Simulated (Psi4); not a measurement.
# CH3F (fluoromethane) at HF-D3M(BJ)/cc-pV(T+d)Z (density fitting, step type nr)

We compute a geometry optimisation of CH3F (fluoromethane). 

The calculation is run with Psi4 1.11.

1 further run of the same task is left out (set aside as unsound or not needed).

**Experimental background.**

The species is fluoromethane, a symmetric top of C₃ᵥ symmetry, and most of the values are compiled ones from reference works. The compiled geometry has a C–F bond of 1.383 Å, a C–H bond of 1.100 Å and an H–C–H angle of 110.6° [6]; a rounded C–F length of 139 pm is also tabulated [10]. Hard X-ray diffraction on the fluid near and above its critical point gave a C–F distance of 1.416 ± 0.008 Å, independent of density [9]. This distance, called an equilibrium one in the source, comes from a Debye-equation fit with a separate displacement parameter [9]. It exceeds the compiled 1.383 Å by 0.033 Å, about four times its stated uncertainty, and is unusually long for this molecule, so it is a poor reference for the free-molecule geometry. The rotational constant B, perpendicular to the symmetry axis, is 25536.12 MHz [8]. An older microwave value of 0.851204 cm⁻¹ [7] is about 0.07% lower on conversion; the former is preferred because it matches the well-established ground-state constant.

The C–F stretch ν₃ of the isolated monomer lies at 1048.6 cm⁻¹ in the infrared [13]. An older compiled value puts the CH₃ deformation ν₂ at 1468 cm⁻¹ [14], but this figure is closer to the degenerate deformation ν₅, which lies slightly above ν₂, so the assignment is doubtful. The electric dipole moment is given as 6.19 × 10⁻³⁰ C m [1], 1.85 D [2] and 1.858 D [3], which agree to within 0.01 D. The mean static polarisability, from the dielectric constant, is 3.30 × 10⁻⁴⁰ C² m² J⁻¹ [1].

Photoelectron spectroscopy gives an adiabatic ionisation energy of 12.54 eV and a vertical one of 13.05 eV for the 2e orbital [4]; another compilation has 12.47 eV for the first ionisation energy [5]. The vertical value is the one to set beside a calculation at the fixed geometry of the neutral molecule. Core-level binding energies from X-ray photoelectron spectroscopy are 293.6 ± 0.2 eV for C 1s and 692.4 ± 0.2 eV for F 1s [11]. The proton affinity is 598.9 kJ/mol [12], and the C–F bond strength, for dissociation into CH₃ and F, is 460 kJ/mol [10]. Relative to a static calculation, anharmonicity lowers the C–F stretch by roughly 20–30 cm⁻¹, zero-point energy lowers the bond strength by roughly 25 kJ/mol, and the dielectric polarisability includes a positive vibrational part beyond the electronic one.

The compiled ¹H NMR shifts of the methyl protons are 4.26 ppm [18], 4.3 ppm [17] and 4.5 ppm [16], and the geminal ²J(H–H) coupling is −9.6 Hz [15]; these are suited only to coarse comparison.

Sources

[1] a printed reference work, on molecular polarisabilities and hyperpolarisabilities of small molecules
[2] a printed reference work, on gas-phase electric dipole moments of small molecules
[3] a printed reference work, on permittivity and dipole moments of gases
[4] a printed reference work, on ionization energies of small gas-phase molecules
[5] a printed reference work, on gas-phase proton affinities and ionisation energies
[6] a printed reference work, on calculated and experimental geometries of small molecules
[7] a printed reference work, on microwave rotational spectroscopy of symmetric top molecules
[8] a printed reference work, on rotational energy levels of symmetric rotor molecules
[9] "The structure of fluid trifluoromethane and methylfluoride" (2000, arXiv:cond-mat/0006157)
[10] a printed reference work, on naming, properties and preparation of alkyl halides
[11] a printed reference work, on core-level binding energies of small gas molecules
[12] a printed reference work, on gas-phase proton affinities of small molecules
[13] a printed reference work, on infrared predissociation spectroscopy of size-selected molecular clusters
[14] a printed reference work, on photoelectron spectra of fluoromethanes and halogenated ethane
[15] a printed reference work, on geminal proton coupling constants in NMR spectroscopy
[16] a printed reference work, on proton NMR chemical shifts of organic groups
[17] a printed reference work, on proton NMR shifts, units and azeotrope tables
[18] a printed reference work, on proton NMR chemical shifts and substituent effects

The runs below aren't set against these values.

**1. The system as given**

CH3F: 5 atoms, total charge 0, spin state singlet. SMILES: `CF`. All atoms were displaced at random from a relaxed shape. The run starts from this shape.

Bond lengths: C1–F2 1.402 Å, C1–H3 1.082 Å, C1–H4 1.022 Å, C1–H5 1.071 Å. Angles: F2–C1–H3 109.0°, F2–C1–H4 106.8°, F2–C1–H5 107.7°, H3–C1–H4 109.3°, H3–C1–H5 111.6°, H4–C1–H5 112.3°.

**2. A geometry optimisation at HF-D3M(BJ)/cc-pV(T+d)Z (density fitting, step type nr)**

Contents of job.dat:

```
memory 1.6 GB

molecule system {
  0 1
  C     -0.079961     0.060160     0.013372
  F      1.073031    -0.716166    -0.170700
  H     -0.950712    -0.573925    -0.084274
  H     -0.086280     0.760226    -0.731345
  H     -0.022583     0.503403     0.986830
}

set geom_maxiter 60
set step_type nr

result, w = optimize('hf-d3mbj2b/cc-pV(T+d)Z', return_wfn=True)
```

Launch:

```sh
$ psi4 -n 1 job.dat job.out
```

job.out:

```text
[...]
  Running in c1 symmetry.
[...]
  Nuclear repulsion =   37.445802186177886
[...]
  Multiplicity = 1
[...]
  Nalpha       = 9
  Nbeta        = 9
[...]
    Number of basis functions: 102
[...]
   @DF-RHF iter   1:  -139.07932766793559   -5.83149e-01   2.56067e-03 ADIIS/DIIS
[...]
   @DF-RHF iter   6:  -139.11683022219086   -9.09495e-13   3.84931e-09 DIIS
[...]
    Orbital Energies [Eh]
    ---------------------
    Doubly Occupied:
       1A    -26.273627     2A    -11.297249     3A     -1.594409
       4A     -0.956008     5A     -0.700816     6A     -0.700789
       7A     -0.680237     8A     -0.526580     9A     -0.526522
[...]
  @DF-RHF Final Energy:  -139.11683022219086
   => Energetics <=
    Nuclear Repulsion Energy =             37.9712479090374515
    One-Electron Energy =                -267.6199027446060654
    Two-Electron Energy =                  90.5537136019284077
    Total Energy =                       -139.1168302221908561
[...]
 Multipole Moments:
 ------------------------------------------------------------------------------------
     Multipole            Electronic (a.u.)      Nuclear  (a.u.)        Total (a.u.)
 ------------------------------------------------------------------------------------
 L = 1.  Multiply by 2.5417464519 to convert [e a0] to [Debye]
 Dipole X            :          2.3476354           -2.9659739           -0.6183385
 Dipole Y            :         -1.6098245            2.0337068            0.4238822
 Dipole Z            :         -0.3606705            0.4556882            0.0950176
 Magnitude           :                                                    0.7556765
[...]
  -Total Gradient:
     Atom            X                  Y                   Z
    ------   -----------------  -----------------  -----------------
       1       -0.000058817537    -0.000084700198     0.000034308193
       2        0.000013201649     0.000006269396     0.000002278282
       3        0.000013289227     0.000006380402    -0.000000946170
       4        0.000014112237     0.000054182797    -0.000026506137
       5        0.000018214425     0.000017867604    -0.000009134168
[...]
    Final optimized geometry and variables:
    Molecular point group: c1
    Full point group: C1
    Geometry (in Angstrom), charge = 0, multiplicity = 1:
    C           -0.594366546220     0.407432782226     0.091316411704
    F            0.515724459219    -0.353554389428    -0.079234450256
    H           -1.467216178231    -0.221853943943     0.011641336000
    H           -0.618642295693     1.169218836294    -0.672594657699
    H           -0.558988158423     0.866219197294     1.067304698970
    Psi4 run time: 0:00:07.89
[...]
```

On the terminal:

```text
Optimizer: Optimization complete!
```

It took 9.3 s on 1 thread of Intel Xeon Platinum 8259CL at 2.50GHz (Skylake/Cascade Lake), shared host; peak memory 0.26 GiB.

Steps, from the record of the run:

```tsv
step	energy from the first frame kept (eV)	largest force (eV/Å)
0	0.0000	2.9373
1	-0.0991	0.7326
2	-0.1042	0.2879
3	-0.1056	0.0187
4	-0.1056	0.0056
```

After the run. Bond lengths: C1–F2 1.357 Å, C1–H3 1.079 Å, C1–H4 1.079 Å, C1–H5 1.079 Å. Angles: F2–C1–H3 109.0°, F2–C1–H4 109.0°, F2–C1–H5 109.0°, H3–C1–H4 110.0°, H3–C1–H5 110.0°, H4–C1–H5 109.9°.

**3. Results**

At HF-D3M(BJ)/cc-pV(T+d)Z (density fitting, step type nr):

| quantity | value |
| --- | --- |
| total energy at the end | -139.11683 Eh |
| dipole moment | 1.92 D |
| HOMO energy | -14.33 eV |
| LUMO energy | 3.95 eV |
| HOMO–LUMO gap | 18.27 eV |
| dispersion energy | -57.47 kJ/mol |

What this shows: At the final geometry: Bond lengths: C1–F2 1.357 Å, C1–H3 1.079 Å, C1–H4 1.079 Å, C1–H5 1.079 Å. Angles: F2–C1–H3 109.0°, F2–C1–H4 109.0°, F2–C1–H5 109.0°, H3–C1–H4 110.0°, H3–C1–H5 110.0°, H4–C1–H5 109.9°. The optimisation took 5 steps and changed the energy by -0.106 eV.
